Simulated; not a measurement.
# C4H10: from a rough start to a minimum

The task is to find a stationary geometry of C4H10, check the end point by its vibrations and derive ideal-gas thermochemistry, and look at its orbitals and charge.

Computed with an electronic-structure code, Gaussian basis. Level: RKS PBE0-D4/def2-TZVP.

The runs, in order: relaxation at PBE0-D4/def2-TZVP; harmonic vibrations at the same level; a single point in def2-TZVPP for the fields.

## Step 1: The starting structure

SMILES `CC(C)C`, 14 atoms, charge 0, spin multiplicity 1.

Atoms are counted from 1 here; the program's logs count them from 0.

Bond lengths: C1–C2 1.527 Å, C1–H5 1.088 Å, C1–H6 1.088 Å, C1–H7 1.088 Å, C2–C3 1.527 Å, C2–C4 1.527 Å, C2–H8 1.096 Å, C3–H9 1.089 Å, C3–H10 1.088 Å, C3–H11 1.088 Å, C4–H12 1.088 Å, C4–H13 1.088 Å, C4–H14 1.088 Å. Angles: C2–C1–H5 110.6°, C2–C1–H6 110.7°, C2–C1–H7 110.3°, H5–C1–H6 108.4°, H5–C1–H7 108.4°, H6–C1–H7 108.4°, C1–C2–C3 110.4°, C1–C2–C4 110.4°, C1–C2–H8 108.5°, C3–C2–C4 110.5°, C3–C2–H8 108.5°, C4–C2–H8 108.5°, C2–C3–H9 110.4°, C2–C3–H10 110.6°, C2–C3–H11 110.7°, H9–C3–H10 108.3°, H9–C3–H11 108.4°, H10–C3–H11 108.4° and more.

As a file:

```
C    -0.52487    1.07999   -0.81119
C    -0.34037   -0.01256    0.23900
C     0.86339    0.30011    1.12481
C    -0.17072   -1.37349   -0.43186
H    -1.39823    0.87649   -1.42706
H    -0.65766    2.05019   -0.33729
H     0.34763    1.13149   -1.45974
H    -1.23714   -0.04435    0.86868
H     1.77335    0.33772    0.52817
H     0.98724   -0.46553    1.88805
H     0.73764    1.26062    1.62021
H    -0.06126   -2.15823    0.31365
H     0.71512   -1.37514   -1.06435
H    -1.03412   -1.60731   -1.05106
```

The start is a GFN2-xTB geometry.

## Step 2: Relaxation at PBE0-D4/def2-TZVP

in.yaml

```yaml
crystal:
  periodic: [false, false, false]
  atoms:
    - {symbol: C, position_ang: [-0.524870, 1.079990, -0.811190]}
    - {symbol: C, position_ang: [-0.340370, -0.012560, 0.239000]}
    - {symbol: C, position_ang: [0.863390, 0.300110, 1.124810]}
    - {symbol: C, position_ang: [-0.170720, -1.373490, -0.431860]}
    - {symbol: H, position_ang: [-1.398230, 0.876490, -1.427060]}
    - {symbol: H, position_ang: [-0.657660, 2.050190, -0.337290]}
    - {symbol: H, position_ang: [0.347630, 1.131490, -1.459740]}
    - {symbol: H, position_ang: [-1.237140, -0.044350, 0.868680]}
    - {symbol: H, position_ang: [1.773350, 0.337720, 0.528170]}
    - {symbol: H, position_ang: [0.987240, -0.465530, 1.888050]}
    - {symbol: H, position_ang: [0.737640, 1.260620, 1.620210]}
    - {symbol: H, position_ang: [-0.061260, -2.158230, 0.313650]}
    - {symbol: H, position_ang: [0.715120, -1.375140, -1.064350]}
    - {symbol: H, position_ang: [-1.034120, -1.607310, -1.051060]}
basis:
  gaussian: {orbitals: def2-TZVP}
hamiltonian: {xc: pbe0, dispersion: d4}
relax: {f_tol: 0.005, max_steps: 150}
```

Launch:

```bash
$ dft run in.yaml --threads 2 --pin off --events-out ev --progress --plain --max-ram 32768MiB --backend cuda --devices 0, --max-vram 18GiB
```

The runs that follow: Force constants and modes; A single point for the fields.

Q: Predict the results of all the runs planned. Wanted: point group; shift from the start; total energy; dispersion term; dipole moment; lowest, highest wavenumber; zero-point energy; HOMO, LUMO.

As calculated:

```
                  quantity            value
               point group              C3v
                     steps                4
shift from the start (rms)          0.011 Å
              total energy    -4307.9723 eV
           dispersion term         -191 meV
             dipole moment           0.13 D
lowest, highest wavenumber   215, 3118 cm⁻¹
         zero-point energy     345.3 kJ/mol
       entropy at 298.15 K  292.8 J/(mol K)
                HOMO, LUMO   -8.97, 1.17 eV
```

What this shows: The atoms moved 0.011 Å (rms) from the start; the bond that changed most is C1–H7, from 1.088 to 1.095 Å. No mode is imaginary: a true minimum at this level. The stiffest mode, 3118 cm⁻¹, is a C–H stretch. Harmonic hybrid wavenumbers usually lie a few per cent above measured fundamentals. The largest Mulliken charge, -0.36 e, sits on C4. The HOMO lies mostly on H8 30 %; C2 16 % and the LUMO on 7 H atoms about 10 % each; H7, H9, H13 about 7 % each.

**Sources of the measured values.**

The formation enthalpy of gaseous isobutane from the elements is compiled as $-134.5$ kJ/mol at 298 K [1] and $-106.5$ kJ/mol at 0 K [2]. Another compiled figure for 298 K, $-131.59$ kJ/mol [3], is an older one, and $-134.5$ kJ/mol is preferred because it lies close to modern evaluations. The 0 K value is the more direct one to compare with a calculation, once zero-point energy is included: a static atomisation energy exceeds the 0 K one by roughly 3.5 eV. An old compiled combustion enthalpy, $-683.4$ kcal/mol with liquid water as product [13], is too small in magnitude by about 2 kcal/mol.

Compiled bond lengths are 1.535 Å for C–C and 1.113 Å for C–H, the latter an average over inequivalent bonds [8]. Vibrational averaging lengthens C–H by roughly 0.02 Å over its equilibrium value, so the C–C length is the safer comparison. The barrier to methyl rotation about C–C is 16.2 kJ/mol in an old compilation [12].

The dipole moment is given as 0.13 D [5] and 0.132 D [6], both compiled; a calculation should reproduce a small but non-zero moment.

The compiled first ionisation energy, 10.6 eV [9], is near the adiabatic threshold and below the vertical energy. A compiled proton affinity of 683 kJ/mol [11] belongs to an older scale and is several kJ/mol too high. The tertiary C–H bond energy of 92 kcal/mol [10] is also old, and low against the usual 96 kcal/mol.

For hydrogen abstraction by methyl radicals, giving methane and *tert*-butyl, molecular modulation spectroscopy gave an Arrhenius activation energy of $36.6 \pm 0.7$ kJ/mol between 478 and 560 K [7]. This is a temperature slope of the rate, not a saddle-point height.

The measured positron binding energy, from resonant annihilation in low-pressure gas, is $41 \pm 3$ meV [4]. It tests only calculations that treat the positron explicitly, with its correlation to the electrons.

Sources

[1] a printed reference work, on hydrocarbon photochemistry in outer planet atmospheres
[2] a printed reference work, on standard thermodynamic properties of substances
[3] a printed reference work, on heat capacity and heats of formation for combustion
[4] "Effect of chlorination on positron binding to hydrocarbons: experiment and theory" (2021, arXiv:2104.05338)
[5] a printed reference work, on calculated versus experimental dipole moments of hydrocarbons
[6] a printed reference work, on permittivity and dipole moments of gases
[7] a printed reference work, on Arrhenius parameters of methyl radical hydrogen abstraction
[8] a printed reference work, on fitting interatomic potentials for hydrocarbons
[9] a printed reference work, on ionization and energy loss in detector gases
[10] a printed reference work, on gas-phase hydrogen abstraction by radicals from silanes
[11] a printed reference work, on proton affinities in chemical ionization mass spectrometry
[12] a printed reference work, on rotational constants, vibrational frequencies and rotation barriers of molecules
[13] a printed reference work, on heats of combustion of organic compounds

From a printed reference work, data compilation, for the gas of C4H10: dipole moment 0.132 D.
